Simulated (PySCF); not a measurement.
# AsH₃: fields and orbitals

Aim: take AsH₃ and analyse its density (charges, bond critical points, surface potential), see where an electron leaves and enters and measure its response to a uniform field.

Method: levels as typed in each script, gas phase, geometry from GFN2-xTB; program: PySCF 2.14.0.

## Step 1: Starting geometry

SMILES `[AsH3]`, 4 atoms, charge 0, spin multiplicity 1.

Bond lengths: As1–H2 1.496 Å, As1–H3 1.496 Å, As1–H4 1.496 Å. Angles: H2–As1–H3 89.3°, H2–As1–H4 89.3°, H3–As1–H4 89.3°.

Geometry (Å):

```xyz
4
AsH3
As    0.0000    0.0000   -0.0729
H     0.3144   -1.1723    0.8014
H     0.8581    0.8579    0.8020
H    -1.1720    0.3137    0.8022
```

## Step 2: Density, bond paths and surface potential (PBE/def2-tzvp)

input.py reads:

```python
import numpy as np
from pyscf import gto, scf, dft
from pyscf.scf import atom_ks, atom_hf
from scipy.linalg import block_diag

def solve(mol, dm0=None, hcore=None):
    mf = (dft.UKS if mol.spin else dft.RKS)(mol, xc='pbe')
    mf.grids.level = 3
    mf = mf.density_fit(auxbasis='def2-universal-jkfit')
    mf.conv_tol, mf.max_cycle = 1e-8, 80
    if hcore is not None:
        mf.get_hcore = lambda *args: hcore
    mf.kernel(dm0)
    if not mf.converged:
        mf = mf.newton().run(mf.mo_coeff, mf.mo_occ, max_cycle=30)
    assert mf.converged, 'SCF not converged'
    return mf

mol = gto.M(atom='''
As    -0.00002     0.00002    -0.07290
H      0.31435    -1.17234     0.80144
H      0.85815     0.85785     0.80198
H     -1.17198     0.31369     0.80222
''', basis='def2-tzvp', charge=0, spin=0, verbose=4)
mf = solve(mol)
mf.analyze()
# spherically averaged free atoms, for the promolecule
atm = atom_ks.get_atm_nrks(mol, xc='pbe')
pro = block_diag(*[(atm[a[0]][2] * atm[a[0]][3]) @ atm[a[0]][2].T for a in mol._atom])
np.savez('result.npz', e=mf.e_tot, c=mf.mo_coeff, occ=mf.mo_occ, eps=mf.mo_energy, pro=pro, dip=mf.dip_moment(verbose=0), s2=mf.spin_square()[0])
```

The run is started by

```bash
> OMP_NUM_THREADS=1 python input.py
```

## Step 4: Removing and adding an electron (PBE/def2-tzvp)

input.py reads:

```python
import numpy as np
from pyscf import gto, scf, dft
from pyscf.scf import atom_ks, atom_hf
from scipy.linalg import block_diag

def solve(mol, dm0=None, hcore=None):
    mf = (dft.UKS if mol.spin else dft.RKS)(mol, xc='pbe')
    mf.grids.level = 3
    mf = mf.density_fit(auxbasis='def2-universal-jkfit')
    mf.conv_tol, mf.max_cycle = 1e-8, 80
    if hcore is not None:
        mf.get_hcore = lambda *args: hcore
    mf.kernel(dm0)
    if not mf.converged:
        mf = mf.newton().run(mf.mo_coeff, mf.mo_occ, max_cycle=30)
    assert mf.converged, 'SCF not converged'
    return mf

mol = gto.M(atom='''
As    -0.00002     0.00002    -0.07290
H      0.31435    -1.17234     0.80144
H      0.85815     0.85785     0.80198
H     -1.17198     0.31369     0.80222
''', basis='def2-tzvp', charge=0, spin=0, verbose=4)
mf = solve(mol)
out = dict(e0=mf.e_tot, dm0=mf.make_rdm1(), c=mf.mo_coeff, occ=mf.mo_occ, eps=mf.mo_energy)
for name, dq, spin in [('cation', 1, 1)]:
    ion = mol.copy().set(charge=mol.charge + dq, spin=spin).build()
    mi = solve(ion)
    if spin and dq > 0 and mol.nao < 130:
        c, _, stable, _ = mi.stability(return_status=True)
        if not stable:
            mi = solve(ion, mi.make_rdm1(c, mi.mo_occ))
    print(name, 'vertical energy change / eV', (mi.e_tot - mf.e_tot) * 27.211386)
    out.update({'e_' + name: mi.e_tot, 'dm_' + name: mi.make_rdm1(), 's2_' + name: mi.spin_square()[0], 'eps_' + name: mi.mo_energy, 'occ_' + name: mi.mo_occ})
# spherically averaged free atoms, for the promolecule
atm = atom_ks.get_atm_nrks(mol, xc='pbe')
pro = block_diag(*[(atm[a[0]][2] * atm[a[0]][3]) @ atm[a[0]][2].T for a in mol._atom])
np.savez('result.npz', pro=pro, **out)
```

## Step 6: Response to an electric field (PBE/def2-tzvp)

input.py reads:

```python
import numpy as np
from pyscf import gto, scf, dft
from pyscf.scf import atom_ks, atom_hf
from scipy.linalg import block_diag

def solve(mol, dm0=None, hcore=None):
    mf = (dft.UKS if mol.spin else dft.RKS)(mol, xc='pbe')
    mf.grids.level = 3
    mf = mf.density_fit(auxbasis='def2-universal-jkfit')
    mf.conv_tol, mf.max_cycle = 1e-8, 80
    if hcore is not None:
        mf.get_hcore = lambda *args: hcore
    mf.kernel(dm0)
    if not mf.converged:
        mf = mf.newton().run(mf.mo_coeff, mf.mo_occ, max_cycle=30)
    assert mf.converged, 'SCF not converged'
    return mf

mol = gto.M(atom='''
As    -0.00002     0.00002    -0.07290
H      0.31435    -1.17234     0.80144
H      0.85815     0.85785     0.80198
H     -1.17198     0.31369     0.80222
''', basis='def2-tzvp', charge=0, spin=0, verbose=4)
field = np.array([0.004, 0.0, 0.0])  # atomic units
mol.set_common_orig(mol.atom_charges() @ mol.atom_coords() / mol.atom_charges().sum())
mf = solve(mol)
out = dict(dm0=mf.make_rdm1(), d0=mf.dip_moment(unit='AU'), e0=mf.e_tot)
for name, sign in (('p', 1), ('m', -1)):
    h = mf.get_hcore() + sign * np.einsum('x,xij->ij', field, mol.intor('int1e_r'))
    mi = solve(mol, mf.make_rdm1(), h)
    out.update({'dm' + name: mi.make_rdm1(), 'd' + name: mi.dip_moment(unit='AU'), 'e' + name: mi.e_tot})
# spherically averaged free atoms, for the promolecule
atm = atom_ks.get_atm_nrks(mol, xc='pbe')
pro = block_diag(*[(atm[a[0]][2] * atm[a[0]][3]) @ atm[a[0]][2].T for a in mol._atom])
np.savez('result.npz', pro=pro, **out)
```

(Steps that only read results are left out.)

**Question.** What will these runs give? Wanted: dipole moment; HOMO, LUMO; vertical ionisation energy; polarisability along the field.

As calculated:

| quantity | value |
| --- | --- |
| dipole moment (PBE/def2-tzvp) | 0.30 D |
| HOMO, LUMO (PBE/def2-tzvp) | -6.83, -0.12 eV |
| vertical ionisation energy (PBE/def2-tzvp) | 10.58 eV |
| polarisability along the field (PBE/def2-tzvp) | 31.7 bohr³ |

In words: At PBE/def2-tzvp: The highest Hirshfeld charge is on As1 (+0.09 e), the lowest on H2, H3 and H4 (−0.03 e). A measured dipole moment of AsH3 is 0.2 D (NIST CCCBDB Release 22 (SRD 101), experimental dipoles); the calculated 0.30 D misses it by +0.10 D. The geometry is from GFN2-xTB, and vibration is left out. The ionisation energy from two SCF runs, 10.58 eV, lies 3.7 eV above −ε(HOMO) = 6.83 eV of the same level, PBE/def2-tzvp, since self-interaction lifts this functional's HOMO. All values hold at the given geometry, in the gas phase.

**Sources of the measured values.**

The values below, all compiled in reference works, refer to gaseous AsH₃ unless AsD₃ is named. The equilibrium As–H distance from microwave and infrared spectroscopy is 1.511 Å, with an equilibrium H–As–H angle of 92.1° [7]; this geometry is the direct counterpart of an optimised structure. Other compiled distances are 152 pm [6] and 1.5192 ± 0.002 Å, the latter being the lower end of a reported range [5]. Other values for the angle are 91.8° [8] and 91.6° [9]. A rotational constant of 3.723 cm⁻¹ is also listed [15], but it is an old value and lies below the usual B₀, near 3.75 cm⁻¹. The dipole moment is given as 0.22 D [13], which agrees with the usual value, and as 0.20 D [14], which is slightly low. The ⁷⁵As quadrupole coupling constant e²Qq is −160.1 ± 0.4 MHz in AsH₃ and −165.9 ± 0.4 MHz in AsD₃ [13]. Both are old values, and later work on AsH₃ gives a magnitude larger by roughly 2 to 3 MHz, well outside the quoted uncertainty.

The fundamentals of AsH₃ are listed as ν₁ = 2116, ν₂ = 905, ν₃ = 2123 and ν₄ = 1003 cm⁻¹ [13]. A second set, from infrared and Raman spectra of the gas, has ν₁ = 2122, ν₂ = 906 and ν₄ = 1005 cm⁻¹ [12]. For ν₁ the lower value is the closer to modern work, while both values of ν₄ are a few cm⁻¹ too high. For AsD₃ the fundamentals are ν₁ = 1523, ν₂ = 660, ν₃ = 1529 and ν₄ = 714 cm⁻¹ [13]. Anharmonicity matters most for the stretches: harmonic frequencies should lie above the observed ones by roughly 90 cm⁻¹ in AsH₃ and by about half as much in AsD₃. Ultraviolet photoelectron spectroscopy gives two sets of energies for ionisation from the 2a₁ orbital, which leaves the ion in its ²A₁ state. The adiabatic values are 9.89 ± 0.01 and 10.06 ± 0.03 eV, and the vertical ones 10.51 ± 0.01 and 10.58 ± 0.02 eV [11]. The adiabatic pair thus differs by 0.17 eV, far more than the stated uncertainties. For the ²E ion state the adiabatic and vertical energies are 11.9 ± 0.1 and 12.9 ± 0.1 eV [11]. The ultraviolet absorption of the neutral molecule has a maximum at 183 nm [10]. The enthalpy of formation from the elements at 298 K is 15.88 kcal/mol [1], also given as 15.9 kcal/mol [2]; at 0 K it is 17.70 kcal/mol [3]. The standard molar entropy at 298.15 K is 222.78 J/(mol K) [4]. The dissociation energy of the H₂As–H bond is listed as 319.2 kJ/mol [10], which is best read as a bond enthalpy near room temperature. A static well depth would be higher by roughly 20 kJ/mol, mainly because zero-point energy is lost when the bond breaks.

Sources

[1] a printed reference work, on standard thermochemical properties of inorganic compounds
[2] a printed reference work, on standard thermodynamic properties of elements and inorganic compounds
[3] a printed reference work, on standard thermochemical data for arsenic and barium compounds
[4] a printed reference work, on thermodynamic functions of common elements and compounds
[5] a printed reference work, on bonding and structure of organoarsenic and organoantimony compounds
[6] a printed reference work, on bonding and hybridisation in main-group hydrides
[7] a printed reference work, on gas-phase structures of small inorganic molecules
[8] a printed reference work, on bond lengths and angles of gas-phase molecules
[9] a printed reference work, on XH stretching frequencies of simple hydrides
[10] a printed reference work, on structure and properties of AH3 type molecules
[11] a printed reference work, on ultraviolet photoelectron ionization energies of small molecules
[12] a printed reference work, on spectroscopy and analysis of organoarsenic and related compounds
[13] a printed reference work, on properties of arsenic, antimony and bismuth trihydrides
[14] a printed reference work, on dipole moments and liquid properties of inorganic substances
[15] a printed reference work, on rotational constants and geometries of four-atomic molecules

NIST CCCBDB Release 22 (SRD 101), experimental dipoles reports, for the gas of AsH3: dipole moment 0.2 D.

Cost: 3 timed runs behind this (inputs of 4 atoms) took 2.7 to 26 s of wall time each, on one thread of Intel Xeon 6975P-C (Granite Rapids). The hosts were shared with other jobs.
